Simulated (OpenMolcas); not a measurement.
# triplet CO: a chain of runs

Aim: the energy (UHF/STO-3G), then a single-point energy (CASSCF(4,4)/STO-3G), then a single-point energy (CASPT2(4,4)/STO-3G), then a single-point energy (SC-NEVPT2(4,4)/STO-3G), then a single-point energy (MRCI(4,4)/STO-3G) of triplet CO. 

The calculation is run with OpenMolcas 26.06.

**Experimental background.**

The most precise values are for electronically excited states of the gas, and each belongs to one isotopologue and one vibrational level. Term energies are counted from the lowest rovibrational level of $X\,^1\Sigma^+$.

For $^{13}\mathrm{C}^{17}\mathrm{O}$, Fourier-transform emission and vacuum-ultraviolet absorption spectra place the $v=0$ levels of $A\,^1\Pi$, $B\,^1\Sigma^+$ and $C\,^1\Sigma^+$ at $64757.7221 \pm 0.0010$, $86917.1236 \pm 0.0014$ and $91918.9416 \pm 0.0017\ \mathrm{cm^{-1}}$, the errors being one standard deviation of the fit only [3]. The absolute accuracy of the $B$ and $C$ energies is no better than $0.04\ \mathrm{cm^{-1}}$. The energy of $A\,^1\Pi$ between potential minima lies roughly $300\ \mathrm{cm^{-1}}$ above its $v=0$ term value, because the zero-point energy falls on excitation.

For $^{12}\mathrm{C}^{16}\mathrm{O}$, absorption and laser data give $A\,^1\Pi$ levels at $67675.9408 \pm 0.0006$ ($v=2$), $69088.368 \pm 0.018$ ($v=3$) and $70465.956 \pm 0.007\ \mathrm{cm^{-1}}$ ($v=4$) [6]. The successive spacings, $1412.43$ and $1377.59\ \mathrm{cm^{-1}}$, test an anharmonic potential curve rather than a harmonic frequency.

All these $A\,^1\Pi$ energies are deperturbed: the mixing with neighbouring states has been removed in a fit. They therefore compare with a calculation of the uncoupled state, not directly with observed lines. The mixing matters, since $I\,^1\Sigma^-$ ($v=3$) lies at $67696.79 \pm 0.03\ \mathrm{cm^{-1}}$ [6], only $21\ \mathrm{cm^{-1}}$ above $A\,^1\Pi$ ($v=2$).

The rotational constants of $^{13}\mathrm{C}^{17}\mathrm{O}$ include $1.493035 \pm 0.000018$ and $1.472586 \pm 0.000016\ \mathrm{cm^{-1}}$ for deperturbed $A\,^1\Pi$ with $v=0$ and $1$, and $1.8132349 \pm 0.0000093$ and $1.8095821 \pm 0.0000082\ \mathrm{cm^{-1}}$ for the $v=0$ levels of $B\,^1\Sigma^+$ and $C\,^1\Sigma^+$ [3]. They are to be compared with calculated $B_v$, using the masses of this isotopologue, and not with $B_e$.

For $d\,^3\Delta$ ($v=4$) in $^{12}\mathrm{C}^{16}\mathrm{O}$, absorption by gas at 900 K gives a spin-orbit constant of $-16.52 \pm 0.01\ \mathrm{cm^{-1}}$ and a spin-spin constant of $1.15 \pm 0.03\ \mathrm{cm^{-1}}$, from a fit that held the $A\,^1\Pi$ term energies and rotational constants at earlier values [1]. Both are effective parameters of that fit.

Higher up, laser photodissociation of $^{13}\mathrm{C}^{16}\mathrm{O}$ in a supersonic beam gives a band head at $107201.3 \pm 1.5\ \mathrm{cm^{-1}}$ for the $(5p\sigma)\,^1\Sigma^+$ state and an $R(0)$ line at $107291.4 \pm 1.5\ \mathrm{cm^{-1}}$ for $(5p\pi)\,^1\Pi$, both with $v'=0$ [5]. Neither is a vertical excitation energy.

The thermochemical values come from reference works and serve as general checks. At 298 K they are a formation enthalpy of $-110.54\ \mathrm{kJ/mol}$ [2], a combustion enthalpy of $-283.0\ \mathrm{kJ}$ per mole of CO [8] and a dissociation enthalpy of $256.9\ \mathrm{kcal/mol}$ [4], which is not a well depth. The standard entropy is $197.6\ \mathrm{J/(mol\,K)}$ [7].

The stretching band at $2090\ \mathrm{cm^{-1}}$ belongs to $\mathrm{C}^{18}\mathrm{O}$ formed in an electron-irradiated $^{13}\mathrm{C}^{18}\mathrm{O}{:}\mathrm{CS_2}$ ice at 7 K [9]. It is an anharmonic fundamental of a molecule in a solid, and so only an approximate guide to the free one.

Sources

[1] "VUV-synchrotron absorption studies of N$_2$ and CO at 900 K" (2015, arXiv:1501.03195)
[2] a printed reference work, on heat capacity and heats of formation for combustion
[3] "Fourier-transform spectroscopy of $^{13}$C$^{17}$O and deperturbation analysis of the A$^1\Pi$ ($\nu$ = 0 - 3) levels" (2022, arXiv:2204.11466)
[4] a printed reference work, on bond dissociation energies of gaseous molecules
[5] "Strong and selective isotope effect in the vacuum ultraviolet photodissociation branching ratios of carbon monoxide" (2019, doi:10.1038/s41467-019-11086-z)
[6] "Spectroscopy and perturbation analysis of the CO A$^1\Pi-$X$^1\Sigma^+$ (2,0), (3,0) and (4,0) bands" (2015, arXiv:1510.02509)
[7] a printed reference work, on thermochemical and physical properties of inorganic compounds
[8] a printed reference work, on standard thermochemical data of inorganic and organic substances
[9] "Ice origins of OCS and chemistry of CS2-bearing ice mantles" (2024, arXiv:2410.07736)

This is context; the session makes no direct comparison.

## Step 1: Starting point

CO: 2 atoms, total charge 0, spin state triplet. SMILES of the parent species: `[C-]#[O+]`. The coordinates come from a PBE0-D4/def2-TZVP relaxation. That shape belongs to the parent species and isn't relaxed for this state.

Bond lengths: C1–O2 1.123 Å.

## Step 2: The energy at UHF/STO-3G (run 1)

The input, step1.input:

```
* CO Hartree-Fock
>>> EXPORT MOLCAS_PRINT=2

&gateway
  baslib=$CurrDir
  coord
  2
  angstrom
  C        0.479900      -0.155100       0.247200
  O       -0.479900       0.155100      -0.247200
  basis=STO-3G
  group=NoSym

&seward

&scf
  uhf
  spin=3
  scramble=0.25
  prorbitals=1 1
```

The basis set STO-3G is read from a file made from the Basis Set Exchange's data (not shown).

Launch:

```console
$ export MOLCAS_MEM=1860
$ pymolcas step1.input > step1.log
```

Output:

```text
--- Start Module: gateway ---
[...]
--- Stop Module: gateway /rc=_RC_ALL_IS_WELL_ ---
--- Start Module: seward ---
[...]
      Basis functions           10
--- Stop Module: seward /rc=_RC_ALL_IS_WELL_ ---
--- Start Module: scf ---
[...]
       Convergence after  22 Iterations
[...]
::    Total SCF energy                               -111.0240673312
[...]
      Total spin, S                                     1.0603999990
[...]
      Total electronic charge=   14.000000
      Total            charge=   -0.000000
[...]
      Dipole Moment (debye):
      Origin of the operator (angstrom)=   -0.0685    0.0221   -0.0353
                   X=  1.2599E+00               Y= -4.0719E-01               Z=  6.4899E-01           Total=  1.4746E+00
      Quadrupole Moment (debye*angstrom):
[...]
--- Stop Module: scf /rc=_RC_ALL_IS_WELL_ ---
[...]
```

Wall time 1.9 s (1 thread of Arm Neoverse V1, shared host); peak memory 0.37 GiB.

## Step 3: The energy at CASSCF(4,4)/STO-3G (run 2)

The input, step2.input:

```
&GATEWAY
  BasLib=$CurrDir
  Coord
  2
  angstrom
  C        0.479900      -0.155100       0.247200
  O       -0.479900       0.155100      -0.247200
  Basis=STO-3G
  Group=NoSym

&SEWARD

&RASSCF
  FileOrb=$CurrDir/step1.UnaOrb
  Spin=3
  Nactel=4 0 0
  Inactive=5
  Ras2=4
  OrbListing=Nothing
  OrbAppear=Compact
```

The basis set STO-3G is read from a file made from the Basis Set Exchange's data (not shown).

Launch:

```console
$ export MOLCAS_MEM=1860
$ pymolcas step2.input > step2.log
```

Output:

```text
--- Start Module: gateway ---
[...]
--- Stop Module: gateway /rc=_RC_ALL_IS_WELL_ ---
--- Start Module: seward ---
[...]
      Basis functions           10
--- Stop Module: seward /rc=_RC_ALL_IS_WELL_ ---
--- Start Module: rasscf ---
[...]
      Number of active orbitals                  4
[...]
      Spin quantum number                      1.0
[...]
      Active orbitals                            4
[...]
      Number of CSFs                            15
[...]
      Number of root(s) required                 1
[...]
      Convergence after  7 iterations
[...]
      printout of CI-coefficients larger than  0.05 for root  1
      energy=    -111.058446
      conf/sym  1111     Coeff  Weight
             1  2uu0  -0.96769 0.93643
             6  uduu  -0.10327 0.01066
             9  uudu   0.05960 0.00355
            10  uuud   0.08431 0.00711
            15  0uu2   0.20058 0.04023
      Natural orbitals and occupation numbers for root  1
      sym 1:   1.896197   1.000000   1.000000   0.103803
      ************************************************************************************************************************
      *                                                    Final results                                                     *
[...]
::    RASSCF root number  1 Total energy:   -111.05844605
[...]
      Total electronic charge=   14.000000
      Total            charge=   -0.000000
[...]
      Dipole Moment (debye):
      Origin of the operator (angstrom)=   -0.0685    0.0221   -0.0353
                   X=  1.1571E+00               Y= -3.7397E-01               Z=  5.9603E-01           Total=  1.3542E+00
      Quadrupole Moment (debye*angstrom):
[...]
--- Stop Module: rasscf /rc=_RC_ALL_IS_WELL_ ---
[...]
```

Wall time 1.7 s (1 thread of Arm Neoverse V1, shared host); peak memory 0.37 GiB.

## Step 4: A single-point energy at CASPT2(4,4)/STO-3G (run 3)

The input, step3.inp:

```
* CO CASPT2
&GATEWAY
BasLib=$CurrDir
Coord
2
angstrom
C        0.479900      -0.155100       0.247200
O       -0.479900       0.155100      -0.247200
Basis=STO-3G
Group=NoSym
&SEWARD
&RASSCF
FileOrb=$CurrDir/step2.RasOrb
Spin=3
Nactel=4 0 0
Inactive=5
Ras2=4
OrbListing=Nothing
OrbAppear=Compact
&CASPT2
Imaginary=0.1
Frozen=2
```

The basis set STO-3G is read from a file made from the Basis Set Exchange's data (not shown).

Launch:

```console
$ export MOLCAS_MEM=1860
$ pymolcas step3.inp > step3.log
```

Output:

```text
--- Start Module: gateway ---

                                              &GATEWAY

                       available to each process: 1.9 GB of memory, 1 thread

 Basis Set     1 Label: C.STO-3G
 Basis set is read from library:.
 basistype.tbl is not found

 Basis Set     2 Label: O.STO-3G
 Basis set is read from library:.
 basistype.tbl is not found

++    Symmetry information:
      ---------------------

                    Character Table for C1

[... 178 lines left out ...]
      Note: transformation to natural orbitals
[... 11 lines left out ...]
      Natural orbitals and occupation numbers for root  1
[... 20 lines left out ...]
      Final state energy(ies):
[... 60 lines left out ...]
      Natural orbitals for root   1 are written to the RASORB.1 file
[... 71 lines left out ...]
 Compute H0 matrices for state    1
[... 4 lines left out ...]
********************************************************************************
  CASPT2 EQUATION SOLUTION
--------------------------------------------------------------------------------
 Invalid disk address                    -8
 I/O error in DaFile_checkarg
 Unit =                    45

--- Stop Module: caspt2 /rc=-6 ---

.########################.
.# Non-zero return code #.
.########################.

    Timing: Wall=1.47 User=1.13 System=0.33
```

Run time: 1.7 s. Hardware: 1 thread of Arm Neoverse V1, shared host; peak memory 0.37 GiB.

The run ended with an error.

## Step 5: The energy at SC-NEVPT2(4,4)/STO-3G (run 4)

The input, step4.input:

```
&gateway
  baslib=$CurrDir
  coord
  2
  angstrom
  C        0.479900      -0.155100       0.247200
  O       -0.479900       0.155100      -0.247200
  basis=STO-3G
  group=NoSym

&seward

&rasscf
  fileorb=$CurrDir/step2.RasOrb
  spin=3
  nactel=4 0 0
  inactive=5
  ras2=4
  orblisting=Nothing
  orbappear=Compact

&caspt2
  sc-nevpt2
  frozen=2
```

The basis set STO-3G is read from a file made from the Basis Set Exchange's data (not shown).

Launch:

```console
$ export MOLCAS_MEM=1860
$ pymolcas step4.input > step4.log
```

Output:

```text
--- Start Module: gateway ---
[...]
--- Stop Module: gateway /rc=_RC_ALL_IS_WELL_ ---
[...]
      Basis functions           10
[...]
--- Start Module: rasscf ---
[...]
      Number of active orbitals                  4
[...]
      Spin quantum number                      1.0
[...]
      Active orbitals                            4
[...]
      Number of CSFs                            15
[...]
      Number of root(s) required                 1
[...]
      Convergence after  4 iterations
[...]
      printout of CI-coefficients larger than  0.05 for root  1
      energy=    -111.058446
      conf/sym  1111     Coeff  Weight
             1  2uu0  -0.96769 0.93643
             6  uduu  -0.10329 0.01067
             9  uudu   0.05957 0.00355
            10  uuud   0.08431 0.00711
            15  0uu2   0.20058 0.04023
      Natural orbitals and occupation numbers for root  1
      sym 1:   1.896198   1.000000   1.000000   0.103802
      ************************************************************************************************************************
      *                                                    Final results                                                     *
[...]
::    RASSCF root number  1 Total energy:   -111.05844605
[...]
      Total electronic charge=   14.000000
      Total            charge=   -0.000000
[...]
      Dipole Moment (debye):
      Origin of the operator (angstrom)=   -0.0685    0.0221   -0.0353
                   X=  1.1571E+00               Y= -3.7396E-01               Z=  5.9602E-01           Total=  1.3542E+00
      Quadrupole Moment (debye*angstrom):
[...]
      E2 (Variational):          -0.0488804605
[...]
      E2 (Variational):          -0.0485134833
      Total energy:            -111.1069595300
[...]
      Reference weight:           0.97893
[...]
::    SC-NEVPT2 Root  1     Total energy:   -111.10695953
[...]
```

It took 1.8 s on 1 thread of Arm Neoverse V1, shared host; peak memory 0.37 GiB.

## Step 6: A single-point energy at MRCI(4,4)/STO-3G (run 5)

The input, step5.inp:

```
* CO MRCI
&gateway
baslib=$CurrDir
coord
2
angstrom
C        0.479900      -0.155100       0.247200
O       -0.479900       0.155100      -0.247200
basis=STO-3G
group=NoSym
&seward
&rasscf
fileorb=$CurrDir/step2.RasOrb
spin=3
nactel=4 0 0
inactive=5
ras2=4
orblisting=Nothing
orbappear=Compact
&motra
lumorb
frozen=2
&guga
electrons=10
spin=3
inactive=3
active=4
ciall=1
&mrci
sdci
```

The basis set STO-3G is read from a file made from the Basis Set Exchange's data (not shown).

Launch:

```console
$ export MOLCAS_MEM=1860
$ pymolcas step5.inp > step5.log
```

Output:

```text
[...]
      Basis functions           10
[...]
      Number of active orbitals                  4
[...]
      Spin quantum number                      1.0
[...]
      Active orbitals                            4
[...]
      Number of CSFs                            15
[...]
      Number of root(s) required                 1
[...]
      Convergence after  4 iterations
[...]
      printout of CI-coefficients larger than  0.05 for root  1
      energy=    -111.058446
      conf/sym  1111     Coeff  Weight
             1  2uu0  -0.96769 0.93643
             6  uduu  -0.10329 0.01067
             9  uudu   0.05957 0.00355
            10  uuud   0.08431 0.00711
            15  0uu2   0.20058 0.04023
      Natural orbitals and occupation numbers for root  1
      sym 1:   1.896198   1.000000   1.000000   0.103802
      ************************************************************************************************************************
      *                                                    Final results                                                     *
[...]
::    RASSCF root number  1 Total energy:   -111.05844605
[...]
      Dipole Moment (debye):
      Origin of the operator (angstrom)=   -0.0685    0.0221   -0.0353
                   X=  1.1571E+00               Y= -3.7396E-01               Z=  5.9602E-01           Total=  1.3542E+00
      Quadrupole Moment (debye*angstrom):
[...]
       (But an ACPF correction will be computed)
       USE THE DEFAULT ACPF G-VALUE GFAC=  0.20000000000000001
[...]
                      CI ENERGY:  -111.12241265
[...]
                ACPF CORRECTION:    -0.00281507
[...]
      Total electronic charge=   14.000000
      Total            charge=   -0.000000
[...]
     ACPF CORRECTION:     -0.00281507
[...]
  CI State   1     Total energy:   -111.12241265     QDav:     -0.00355798     QACPF:     -0.00281507
[...]
```

Wall time 2 s (1 thread of Arm Neoverse V1, shared host); peak memory 0.37 GiB.

## Step 7: Results

```
                                                    quantity                value
                             run 1, UHF/STO-3G: total energy        -111.02407 Eh
                            run 1, UHF/STO-3G: dipole moment               1.47 D
       run 1, UHF/STO-3G: HOMO energy (highest over α and β)             -5.78 eV
        run 1, UHF/STO-3G: LUMO energy (lowest over α and β)              4.14 eV
                                     run 1, UHF/STO-3G: ⟨S²⟩                2.185
                     run 2, CASSCF(4,4)/STO-3G: total energy        -111.05845 Eh
   run 2, CASSCF(4,4)/STO-3G: dipole moment (CASSCF density)               1.35 D
                  run 4, SC-NEVPT2(4,4)/STO-3G: total energy        -111.10696 Eh
run 4, SC-NEVPT2(4,4)/STO-3G: dipole moment (CASSCF density)               1.35 D
                       run 5, MRCI(4,4)/STO-3G: total energy        -111.12241 Eh
     run 5, MRCI(4,4)/STO-3G: dipole moment (CASSCF density)               1.35 D
                                   run 3, CASPT2(4,4)/STO-3G  no result (crashed)
```

What this shows: ⟨S²⟩ (run 1, UHF/STO-3G) is 2.18 where a pure triplet has 2.00: the reference is spin-contaminated. 1 of the 5 runs did not end normally.
